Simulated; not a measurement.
# An interface of La2O3 on Si, part 4 of 4

The task, for Si: relax bulk La2O3, strain La2O3 to the base's plane, then build the interface, and read its line-up and energy.

DFT LDA, scalar-relativistic, plane waves, PAW. Earlier steps stand in the parts before.

## 9. The interface relaxed

input.yaml

```yaml
crystal:
  lattice:
    - [3.8197500149, 0.0, 0.0]
    - [-1.9098750075, 3.308000549, 0.0]
    - [0.0, 0.0, 21.846789702]
  atoms:
    - { symbol: Si, position: [0.3333333333, 0.6666666667, 0.0228866578] }
    - { symbol: Si, position: [0.0, 1.0, 0.0585762588] }
    - { symbol: Si, position: [0.0, 1.0, 0.1656450617] }
    - { symbol: Si, position: [-0.3333333333, 1.3333333333, 0.2013346626] }
    - { symbol: Si, position: [-0.3333333333, 1.3333333333, 0.3084034655] }
    - { symbol: Si, position: [-0.6666666667, 1.6666666667, 0.3440930665] }
    - { symbol: O, position: [-0.6666666667, 1.6666666667, 0.427858234] }
    - { symbol: La, position: [-0.3333333333, 1.3333333333, 0.4590163237] }
    - { symbol: O, position: [-1.0, 1.0, 0.5271680595] }
    - { symbol: La, position: [-0.6666666667, 1.6666666667, 0.5953197953] }
    - { symbol: O, position: [-0.3333333333, 1.3333333333, 0.626477885] }
    - { symbol: O, position: [-0.6666666667, 1.6666666667, 0.7061718526] }
    - { symbol: La, position: [-0.3333333333, 1.3333333333, 0.7373299422] }
    - { symbol: O, position: [-1.0, 1.0, 0.8054816781] }
    - { symbol: La, position: [-0.6666666667, 1.6666666667, 0.8736334139] }
    - { symbol: O, position: [-0.3333333333, 1.3333333333, 0.9047915035] }
basis:
  ecutwfc: 420
kpoints:
  mp_grid: { grid: [9, 9, 2] }
hamiltonian:
  xc: lda
scf:
  occupations: { method: gaussian, width: 0.05 }
output:
  forces: true
  stress: true
  eigenvalues: true
  populations: true
relax:
  adjacent_minimum: "off"
  f_tol: 0.02
  max_steps: 70
  cell: { fix: [a, b, gamma, alpha, beta], stress_tol: 0.15 }
```

Launch:

```sh
$ dft run input.yaml --threads 4 --pin off --max-ram 8192MiB --backend cpu --events-out ev --progress --plain --runs-dir out
```

What it wrote:

```text
Warning: RAYON_NUM_THREADS=4 ignored (pool sized by the plan → 4); use --threads N
La: projections on atomic orbitals take those of the free atom [Kr 4d10] 4f0 5s2 5p6 5d1 6s2, of charge +0.00 (hamiltonian.pseudopotentials.projection_atoms); the dataset's partial waves leave at most 1.9e-5 of an orbital's norm unspanned inside its sphere
Engine: dft, x86_64-unknown-linux-gnu
Pseudopotentials: kind: paw
Pseudopotential: Si, paw, valence charge 4, recommended cutoff 420 eV (normal), Si.paw
Pseudopotential: O, paw, valence charge 6, recommended cutoff 420 eV (normal), O.paw
Pseudopotential: La, paw, valence charge 11, recommended cutoff 420 eV (normal), La.paw
Functional definition: SPW92
  exchange = slater_x
  correlation = pw_c
Crystal: 16 atoms, lattice volume = 276.050 Å³
Basis set: ecut = 420 eV, 5401 PW (Γ)
Bands: 68, of which v1, the nominal top of the filled ones, is band 52 counted from 1 (51 counted from 0)
Symmetry: 6 space group operations
Space group: P3m1 (ITA 156), of the structure as read, at distance tolerance 6.5e-5 Å
k-points: 24 of 162 (time reversal used)
Non-local potential: Si, projectors of the file, l = 0: 2, l = 1: 2, l = 2: 2
Non-local potential: O, projectors of the file, l = 0: 2, l = 1: 2, l = 2: 1
Non-local potential: La, projectors of the file, l = 0: 3, l = 1: 2, l = 2: 2, l = 3: 3
PAW form: soft (Blöchl's): semilocal exchange-correlation on the pseudo side does not see the compensation charge
PAW frozen core: Si, regenerated for the run's functional, and the local potential with it (the file was generated under x = pbe(κ = 0.804, μ = 0.2195149727645171), c = pbe(β = 0.06672455060314922))
PAW frozen core: O, regenerated for the run's functional, and the local potential with it (the file was generated under x = pbe(κ = 0.804, μ = 0.2195149727645171), c = pbe(β = 0.06672455060314922))
PAW frozen core: La, regenerated for the run's functional, and the local potential with it (the file was generated under x = pbe(κ = 0.804, μ = 0.2195149727645171), c = pbe(β = 0.06672455060314922))
PAW one-centre angular grid: Si, 110 points (default); XC on 64 Gauss nodes
PAW one-centre angular grid: O, 110 points (default); XC on 64 Gauss nodes
PAW one-centre angular grid: La, 590 points (default); XC on 64 Gauss nodes
Initial density: superposition of atomic densities (neutral atoms: chi_scale 0, normalization atom), corrected by the library's trained network
Initial wavefunctions: pseudopotential atomic-orbital guess
Functional: x = slater, c = lda
SCF iter   1: F=—  HF=-31305.105955 eV  |F-HF|=—  |Δ(HF+E_count)|=         —  Δρ=1.32e-2  dr2=1.79e0  ethr=1.77e-3  ⟨swp⟩=10.6  Hψ=9419  notcnv=0  defer=16
preconditioner: auto → Kerker (q_TF=auto, 2.319 Å⁻¹)  [metal: Δε(μ)=0.046 eV  Ē_g=10.597 eV  σ=0.050 eV  W_gap=0.45  n_scr=70 (ndim 8)  ℏωp=21.8 eV  f_vac=0.003  D(μ)=5.52/eV (n_scr^D=18)]
SCF iter   2: F=—  HF=-31304.999623 eV  |F-HF|=—  |Δ(HF+E_count)|=   1.06e-1  Δρ=5.11e-3  dr2=8.22e-1  ethr=1.72e-3  ⟨swp⟩=2.0  Hψ=2550  notcnv=0  defer=155
SCF iter   3: F=—  HF=-31304.979754 eV  |F-HF|=—  |Δ(HF+E_count)|=   1.99e-2  Δρ=2.62e-3  dr2=4.97e-1  ethr=7.90e-4  ⟨swp⟩=2.1  Hψ=1581  notcnv=0  defer=188
SCF iter   4: F=—  HF=-31304.958125 eV  |F-HF|=—  |Δ(HF+E_count)|=   2.16e-2  Δρ=1.68e-3  dr2=1.50e-1  ethr=4.77e-4  ⟨swp⟩=3.0  Hψ=1772  notcnv=0  defer=204
SCF iter   5: F=—  HF=-31304.955617 eV  |F-HF|=—  |Δ(HF+E_count)|=   2.51e-3  Δρ=2.55e-3  dr2=3.00e-1  ethr=1.44e-4  ⟨swp⟩=3.1  Hψ=2467  notcnv=0  defer=212
SCF iter   6: F=—  HF=-31304.945701 eV  |F-HF|=—  |Δ(HF+E_count)|=   9.92e-3  Δρ=1.14e-3  dr2=8.28e-2  ethr=1.44e-4  ⟨swp⟩=2.0  Hψ=1601  notcnv=0  defer=212
SCF iter   7: F=—  HF=-31304.944803 eV  |F-HF|=—  |Δ(HF+E_count)|=   8.98e-4  Δρ=2.21e-3  dr2=1.76e-1  ethr=7.96e-5  ⟨swp⟩=2.7  Hψ=2039  notcnv=0  defer=212
SCF iter   8: F=—  HF=-31304.941330 eV  |F-HF|=—  |Δ(HF+E_count)|=   3.47e-3  Δρ=6.84e-4  dr2=4.42e-2  ethr=7.96e-5  ⟨swp⟩=1.8  Hψ=1590  notcnv=0  defer=214
SCF iter   9: F=—  HF=-31304.939967 eV  |F-HF|=—  |Δ(HF+E_count)|=   1.36e-3  Δρ=7.97e-4  dr2=1.80e-2  ethr=4.25e-5  ⟨swp⟩=1.9  Hψ=1868  notcnv=0  defer=208
SCF iter  10: F=—  HF=-31304.939244 eV  |F-HF|=—  |Δ(HF+E_count)|=   7.23e-4  Δρ=3.31e-4  dr2=6.07e-3  ethr=1.73e-5  ⟨swp⟩=1.9  Hψ=2003  notcnv=0  defer=210
SCF iter  11: F=—  HF=-31304.938911 eV  |F-HF|=—  |Δ(HF+E_count)|=   3.32e-4  Δρ=1.46e-4  dr2=1.14e-3  ethr=5.84e-6  ⟨swp⟩=1.2  Hψ=1508  notcnv=0  defer=210
SCF iter  12: F=—  HF=-31304.938814 eV  |F-HF|=—  |Δ(HF+E_count)|=   9.78e-5  Δρ=2.25e-4  dr2=4.90e-4  ethr=1.09e-6  ⟨swp⟩=2.0  Hψ=1985  notcnv=0  defer=210
SCF iter  13: F=—  HF=-31304.938771 eV  |F-HF|=—  |Δ(HF+E_count)|=   4.30e-5  Δρ=1.45e-4  dr2=2.15e-4  ethr=4.71e-7  ⟨swp⟩=2.0  Hψ=2452  notcnv=0  defer=210
SCF iter  14: F=—  HF=-31304.938740 eV  |F-HF|=—  |Δ(HF+E_count)|=   3.10e-5  Δρ=4.08e-5  dr2=5.65e-5  ethr=2.06e-7  ⟨swp⟩=2.0  Hψ=1971  notcnv=0  defer=210
SCF iter  15: F=—  HF=-31304.938787 eV  |F-HF|=—  |Δ(HF+E_count)|=   4.73e-5  Δρ=3.45e-5  dr2=2.39e-5  ethr=5.44e-8  ⟨swp⟩=2.0  Hψ=2028  notcnv=0  defer=210
SCF iter  16: F=—  HF=-31304.938786 eV  |F-HF|=—  |Δ(HF+E_count)|=   8.96e-7  Δρ=3.65e-5  dr2=1.16e-5  ethr=2.30e-8  ⟨swp⟩=2.0  Hψ=2557  notcnv=0  defer=210
SCF iter  17: F=—  HF=-31304.938785 eV  |F-HF|=—  |Δ(HF+E_count)|=   1.02e-6  Δρ=8.79e-6  dr2=8.66e-7  ethr=1.11e-8  ⟨swp⟩=2.0  Hψ=2097  notcnv=0  defer=210
SCF iter  18: F=—  HF=-31304.938785 eV  |F-HF|=—  |Δ(HF+E_count)|=   5.25e-8  Δρ=1.13e-5  dr2=6.65e-7  ethr=8.32e-10  ⟨swp⟩=2.0  Hψ=2515  notcnv=0  defer=210
SCF iter  19: F=—  HF=-31304.938785 eV  |F-HF|=—  |Δ(HF+E_count)|=   6.17e-8  Δρ=5.92e-6  dr2=2.07e-7  ethr=6.39e-10  ⟨swp⟩=2.0  Hψ=2495  notcnv=0  defer=210
SCF iter  20: F=-31304.938785 eV  HF=-31304.938785 eV  |F-HF|=4.49e-8  |Δ(HF+E_count)|=   2.44e-8  Δρ=1.42e-6  dr2=4.98e-8  ethr=9.62e-11  ⟨swp⟩=17.7  Hψ=9442  notcnv=0
SCF 1 converged in 20 iterations: F = -31304.938785 eV  dr2 = 4.98e-8
relax step   1: F+E_penalty+E_count = -31304.93878480 eV  Δ(F+E_penalty+E_count) = +0.000e0 eV  max|allowed force component| = 1.515e0 eV/Å  Δτ_max = 0.0000 Å  P = +0.761 GPa  Ω = 276.050 Å³  fix = [a, b, alpha, beta, gamma]  reactions: a +2.157, b +2.157 GPa  (20 SCF iters, dr2 threshold 1.00e-7 eV, accepted)
[... from here on, the SCF cycles and remarks between the steps are left out, and one step in 2 is shown ...]
relax step   2: F+E_penalty+E_count = -31305.43398180 eV  Δ(F+E_penalty+E_count) = -4.952e-1 eV  max|allowed force component| = 1.257e0 eV/Å  Δτ_max = 0.1978 Å  P = +2.221 GPa  Ω = 273.445 Å³  energy of the carried Pulay correction = +6.111e-3 eV  fix = [a, b, alpha, beta, gamma]  reactions: a +3.482, b +3.482 GPa  (12 SCF iters, dr2 threshold 1.60e-6 eV, accepted)
relax step   4: F+E_penalty+E_count = -31305.52921315 eV  Δ(F+E_penalty+E_count) = +3.126e-2 eV  max|allowed force component| = 9.853e-1 eV/Å  Δτ_max = 0.1482 Å  P = +3.106 GPa  Ω = 273.254 Å³  energy of the carried Pulay correction = +6.563e-3 eV  fix = [a, b, alpha, beta, gamma]  (14 SCF iters, dr2 threshold 1.60e-6 eV, rejected (line search))
relax step   6: F+E_penalty+E_count = -31305.61578305 eV  Δ(F+E_penalty+E_count) = -8.841e-3 eV  max|allowed force component| = 2.798e-1 eV/Å  Δτ_max = 0.1000 Å  P = +3.109 GPa  Ω = 275.713 Å³  energy of the carried Pulay correction = +7.869e-4 eV  fix = [a, b, alpha, beta, gamma]  reactions: a +4.464, b +4.464 GPa  (14 SCF iters, dr2 threshold 1.60e-6 eV, accepted)
relax step   8: F+E_penalty+E_count = -31305.62641703 eV  Δ(F+E_penalty+E_count) = -1.773e-3 eV  max|allowed force component| = 8.103e-2 eV/Å  Δτ_max = 0.0372 Å  P = +2.910 GPa  Ω = 276.548 Å³  energy of the carried Pulay correction = -1.162e-3 eV  fix = [a, b, alpha, beta, gamma]  reactions: a +4.356, b +4.356 GPa  (13 SCF iters, dr2 threshold 6.81e-7 eV, accepted)
relax step  10: F+E_penalty+E_count = -31305.63973196 eV  Δ(F+E_penalty+E_count) = -6.571e-3 eV  max|allowed force component| = 1.616e-1 eV/Å  Δτ_max = 0.1361 Å  P = +2.728 GPa  Ω = 278.547 Å³  energy of the carried Pulay correction = -5.803e-3 eV  fix = [a, b, alpha, beta, gamma]  reactions: a +4.316, b +4.316 GPa  (8 SCF iters, dr2 threshold 1.18e-6 eV, accepted)
relax step  12: F+E_penalty+E_count = -31305.64508307 eV  Δ(F+E_penalty+E_count) = -8.642e-4 eV  max|allowed force component| = 5.138e-2 eV/Å  Δτ_max = 0.0186 Å  P = +2.933 GPa  Ω = 277.960 Å³  energy of the carried Pulay correction = -4.443e-3 eV  fix = [a, b, alpha, beta, gamma]  reactions: a +4.425, b +4.425 GPa  (7 SCF iters, dr2 threshold 5.75e-7 eV, accepted)
relax step  14: F+E_penalty+E_count = -31305.64640498 eV  Δ(F+E_penalty+E_count) = -6.901e-4 eV  max|allowed force component| = 2.036e-2 eV/Å  Δτ_max = 0.0152 Å  P = +3.026 GPa  Ω = 277.781 Å³  energy of the carried Pulay correction = -4.029e-3 eV  fix = [a, b, alpha, beta, gamma]  reactions: a +4.517, b +4.517 GPa  (14 SCF iters, dr2 threshold 1.23e-7 eV, accepted)
relax step  16: F+E_penalty+E_count = -31305.64633692 eV  Δ(F+E_penalty+E_count) = -1.814e-4 eV  max|allowed force component| = 1.744e-2 eV/Å  Δτ_max = 0.0028 Å  P = +3.031 GPa  Ω = 277.898 Å³  energy of the carried Pulay correction = -4.299e-3 eV  fix = [a, b, alpha, beta, gamma]  reactions: a +4.539, b +4.539 GPa  (7 SCF iters, dr2 threshold 7.78e-8 eV, accepted)
relax step  17: F+E_penalty+E_count = -31305.65082233 eV  Δ(F+E_penalty+E_count) = -4.485e-3 eV  max|allowed force component| = 1.744e-2 eV/Å  Δτ_max = 0.0000 Å  P = +3.051 GPa  Ω = 277.898 Å³  fix = [a, b, alpha, beta, gamma]  reactions: a +4.551, b +4.551 GPa  stress off target by 5.10e-2 GPa on what of the cell is left free  SCF on the basis re-selected at this cell (its energy is not comparable with the rows above)  (7 SCF iters)
[... 1 line left out ...]
SCF converged after 7 iterations
Free energy (F): -31305.650822 eV
Harris-Foulkes:  -31305.650822 eV  (|F-HF|=1.42e-10)
Internal energy: -31305.647234 eV  (E = F + TS)
E sigma→0 (E₀):  -31305.649028 eV
Entropy (-TS):   -0.003588 eV (-0.224 meV/atom)
Fermi energy:    9.799799 eV
--- Per-component energies (eV) ---
  E_band       = -121.042850
  E_kinetic    = 2080.401139
  E_local      = -16621.526423  (includes V_loc(G=0)·N_el)
  E_nonlocal   = 864.421570
  E_hartree    = 7756.060265
  E_xc         = -1327.847662
  E_vxc        = -1445.504670  (∫ρ·V_xc dr)
  E_paw        = -24779.404947  (= ΣΔE_a)
  E_vpaw       = -510.971609  (= ΣTr[D̂ρ^β])
  E_aug_tail   = 0.014946  (compensation charges beyond the density's cutoff)
  E_ewald      = 719.855498
  E_core_change = 2.378379  (= ΣΔE_core)
  E_smearing   = -0.003588  (= −TS)
  E_closure    = -0.000000  (closes the sum)
  Σ components = -31305.650822   (vs F -31305.650822, Δ=0.00e0)
--- Forces (eV/Å), atoms counted from 1 ---
  atom   1  Si     0.00000000    -0.00000000     0.00245103
  atom   2  Si    -0.00000000     0.00000000    -0.00104860
  atom   3  Si     0.00000000    -0.00000000    -0.00209510
  atom   4  Si    -0.00000000     0.00000000     0.00156796
  atom   5  Si     0.00000000    -0.00000000    -0.00016573
  atom   6  Si    -0.00000000     0.00000000    -0.00594868
  atom   7  O     -0.00000000     0.00000000     0.00619479
  atom   8  La     0.00000000    -0.00000000    -0.00077817
  atom   9  O      0.00000000    -0.00000000     0.00447799
  atom  10  La    -0.00000000     0.00000000    -0.01744006
  atom  11  O      0.00000000    -0.00000000     0.00020962
  atom  12  O     -0.00000000     0.00000000     0.00637933
  atom  13  La     0.00000000    -0.00000000     0.00814726
  atom  14  O      0.00000000    -0.00000000    -0.00049542
  atom  15  La    -0.00000000     0.00000000     0.00156597
  atom  16  O      0.00000000    -0.00000000    -0.00299622
  max |Σ_I F_I| component: 2.60e-5 eV/Å
--- Stress (GPa, compression-positive) ---
        4.551402       0.000000       0.000000
        0.000000       4.551402       0.000000
        0.000000       0.000000       0.051028
  P = ⅓ Tr σ = 3.0513 GPa (30.513 kbar)
--- Band table (eV; the first three rows and the last of 24) ---
[... 4 lines left out ...]
--- Relaxed structure (16 steps of the walk, 15 accepted, 1 SCFs on fresh bases) ---
  F+E_penalty+E_count = -31305.65082233 eV   max|allowed force component| = 1.744e-2 eV/Å   (the final SCF, on the basis selected at the relaxed cell)
  cell:  # Å, volume = 277.8976 Å³
    - [3.8197500148945798, 2.8867539060803663e-11, 8.895770906085722e-126]
    - [-1.9098750074722899, 3.30800054899026, -1.9068264022071163e-125]
    - [5.087873171474436e-125, -9.655631286277148e-125, 21.9929875804861]
  atoms:
    - { symbol: Si, position: [0.3333333333333334, 0.6666666666666669, 0.02535542192494488] }
    - { symbol: Si, position: [8.062870221747758e-128, 1.0000000000000002, 0.0632654744781886] }
    - { symbol: Si, position: [2.165471376827173e-127, 1.0000000000000002, 0.16991415011788516] }
    - { symbol: Si, position: [-0.33333333333333337, 1.3333333333333335, 0.20461617669416277] }
    - { symbol: Si, position: [-0.33333333333333337, 1.3333333333333335, 0.31201273218331493] }
    - { symbol: Si, position: [-0.6666666666666666, 1.666666666666667, 0.3461156051844104] }
    - { symbol: O, position: [-0.6666666666666666, 1.666666666666667, 0.42390522300605865] }
    - { symbol: La, position: [-0.33333333333333337, 1.3333333333333335, 0.4690122668772943] }
    - { symbol: O, position: [-1.0, 1.0000000000000002, 0.5160487537468116] }
    - { symbol: La, position: [-0.6666666666666666, 1.666666666666667, 0.6040939939044543] }
    - { symbol: O, position: [-0.33333333333333337, 1.3333333333333335, 0.6153699258955843] }
    - { symbol: O, position: [-0.6666666666666666, 1.666666666666667, 0.7052447717478848] }
    - { symbol: La, position: [-0.33333333333333337, 1.3333333333333335, 0.7511006754339383] }
    - { symbol: O, position: [-1.0, 1.0000000000000002, 0.7983075756599244] }
    - { symbol: La, position: [-0.6666666666666666, 1.666666666666667, 0.8827882966130335] }
    - { symbol: O, position: [-0.33333333333333337, 1.3333333333333335, 0.8770368172321102] }
--- Löwdin populations: 16 sites ---
  site symbol       q [e]
     0     Si      4.1645
     1     Si      3.9177
     2     Si      3.9610
     3     Si      3.9539
     4     Si      4.1047
     5     Si      3.5315
     6      O      6.5794
     7     La     10.1739
     8      O      6.5602
     9     La     10.3061
    10      O      6.4172
    11      O      6.4697
    12     La     10.1794
    13      O      6.5515
    14     La     10.2749
    15      O      6.3954
  spilling = 0.004413 (of n_electrons = 104.000000)
```

Wall time 8.8 min (4 threads of Intel Xeon at 2.50GHz (Skylake/Cascade Lake), shared host); peak memory 1 GiB.

Relaxation path:

| step | energy from step 1 (eV/cell) | largest force component (eV/Å) | pressure (GPa) | volume (Å³) |
| --- | --- | --- | --- | --- |
| 1 | 0.0000 | 1.5154 | 0.76 | 276.05 |
| 2 | -0.4952 | 1.2565 | 2.22 | 273.45 |
| 3 | -0.6217 | 0.9186 | 2.59 | 275.91 |
| 4 | -0.5904 | 0.9853 | 3.11 | 273.25 |
| 5 | -0.6682 | 0.4098 | 2.69 | 275.96 |
| 6 | -0.6770 | 0.2798 | 3.11 | 275.71 |
| 7 | -0.6859 | 0.1043 | 2.97 | 276.07 |
| 8 | -0.6876 | 0.0810 | 2.91 | 276.55 |
| 9 | -0.6944 | 0.1372 | 2.83 | 277.59 |
| 10 | -0.7009 | 0.1616 | 2.73 | 278.55 |
| 11 | -0.7054 | 0.0959 | 2.90 | 277.69 |
| 12 | -0.7063 | 0.0514 | 2.93 | 277.96 |
| 13 | -0.7069 | 0.0443 | 3.00 | 277.85 |
| 14 | -0.7076 | 0.0204 | 3.03 | 277.78 |
| 15 | -0.7074 | 0.0353 | 3.03 | 277.92 |
| 16 | -0.7076 | 0.0174 | 3.03 | 277.90 |
| 17 | -0.7120 | 0.0174 | 3.05 | 277.90 |

Step 1 is the start. Step 17 repeats the geometry before it on a plane-wave basis chosen anew for that cell, so its energy need not be comparable with the rows above. Step 4 was tried and not accepted.

|  | before | after | change |
| --- | --- | --- | --- |
| a (Å) | 3.820 | 3.820 | 0.0 % |
| b (Å) | 3.820 | 3.820 | 0.0 % |
| c (Å) | 21.847 | 21.993 | +0.7 % |
| volume (Å³/atom) | 17.25 | 17.37 | +0.7 % |
| shortest distance (Å) | 1.830 | 1.711 | -6.5 % |
| space group (0.01 Å) | P3m1 | P3m1 | same |

The run keeps the 6 symmetry operations of the start, so it could not have lowered the symmetry.

Plane-averaged electrostatic potential energy of an electron across the stack, counted from the Fermi level:

(z (Å), V (eV)): (0.00, -1.67), (0.59, -8.85), (0.88, -10.52), (1.47, -8.05), (1.76, -4.74), (2.35, 2.14), (2.64, 2.46), (3.23, -3.30), (3.52, -7.66), (4.11, -12.11), (4.40, -10.80), (4.99, -3.99), (5.28, 0.02), (5.86, 1.31), (6.16, -1.14), (6.74, -9.55), (7.04, -12.22), (7.62, -10.76), (7.92, -7.74), (8.50, -0.85), (8.80, -1.78), (9.38, -8.37), (9.68, -11.27), (10.26, -12.09), (10.56, -11.98), (11.14, -9.24), (11.44, -6.50), (12.02, -1.21), (12.32, -2.62), (12.90, -11.29), (13.20, -14.63), (13.78, -13.19), (14.08, -6.22), (14.66, 1.18), (14.96, 0.35), (15.54, -6.18), (15.83, -9.08), (16.42, -10.35), (16.71, -10.27), (17.30, -7.98), (17.59, -5.36), (18.18, -0.19), (18.47, -1.75), (19.06, -13.74), (19.35, -15.26), (19.94, -9.03), (20.23, -3.81), (20.82, 2.16), (21.11, 3.24), (21.70, 1.95)

Site by site:

```
atom  Löwdin electrons
 Si1              4.16
 Si2              3.92
 Si3              3.96
 Si4              3.95
 Si5              4.10
 Si6              3.53
  O7              6.58
 La8             10.17
  O9              6.56
La10             10.31
 O11              6.42
 O12              6.47
La13             10.18
 O14              6.55
La15             10.27
 O16              6.40
```

The Löwdin counts miss 0.46 of the 104 electrons, which the atomic orbitals do not span, so they are no charges.

The plane's vectors are held, so a pressure remains.

## 10. What the interface gives

```
                                      quantity                      value
distance across the interface (one of the two)                     1.71 Å
  slope of the mean potential in base and film        -0.282, +0.229 eV/Å
                excess energy, both interfaces                  2.67 J/m²
                  gap of the stack on the mesh  none (metal or semimetal)
```

## 11. Outcome

What follows sums up all 4 parts.

| quantity | value |
| --- | --- |
| strain of the film in the plane (xx, yy) | -1.6 %, -1.6 % |
| strain energy of the film | 7 meV/atom |
| excess energy, both interfaces (shift (0, 0)) | 2.67 J/m² |
| gap of the stack on the mesh (shift (0, 0)) | none (metal or semimetal) |

In words: The running mean of the potential is not flat in the middle of the layers, so no offset or barrier is read from so thin a stack. Against the base's bulk and the strained film's bulk the cell costs 2.67 J/m² for its two interfaces. These runs have no spin-orbit coupling; with La it would split and shift bands. A measured lattice constant a of La2O3 is 3.9381 Å (300 K; a printed reference work, monograph); the calculated 3.883 Å misses it by -1.4 %. That is the cell relaxed with LDA. A measured lattice constant c of La2O3 is 6.1361 Å (300 K; a printed reference work, monograph); the calculated 5.952 Å misses it by -3.0 %. The calculation is for a static lattice.
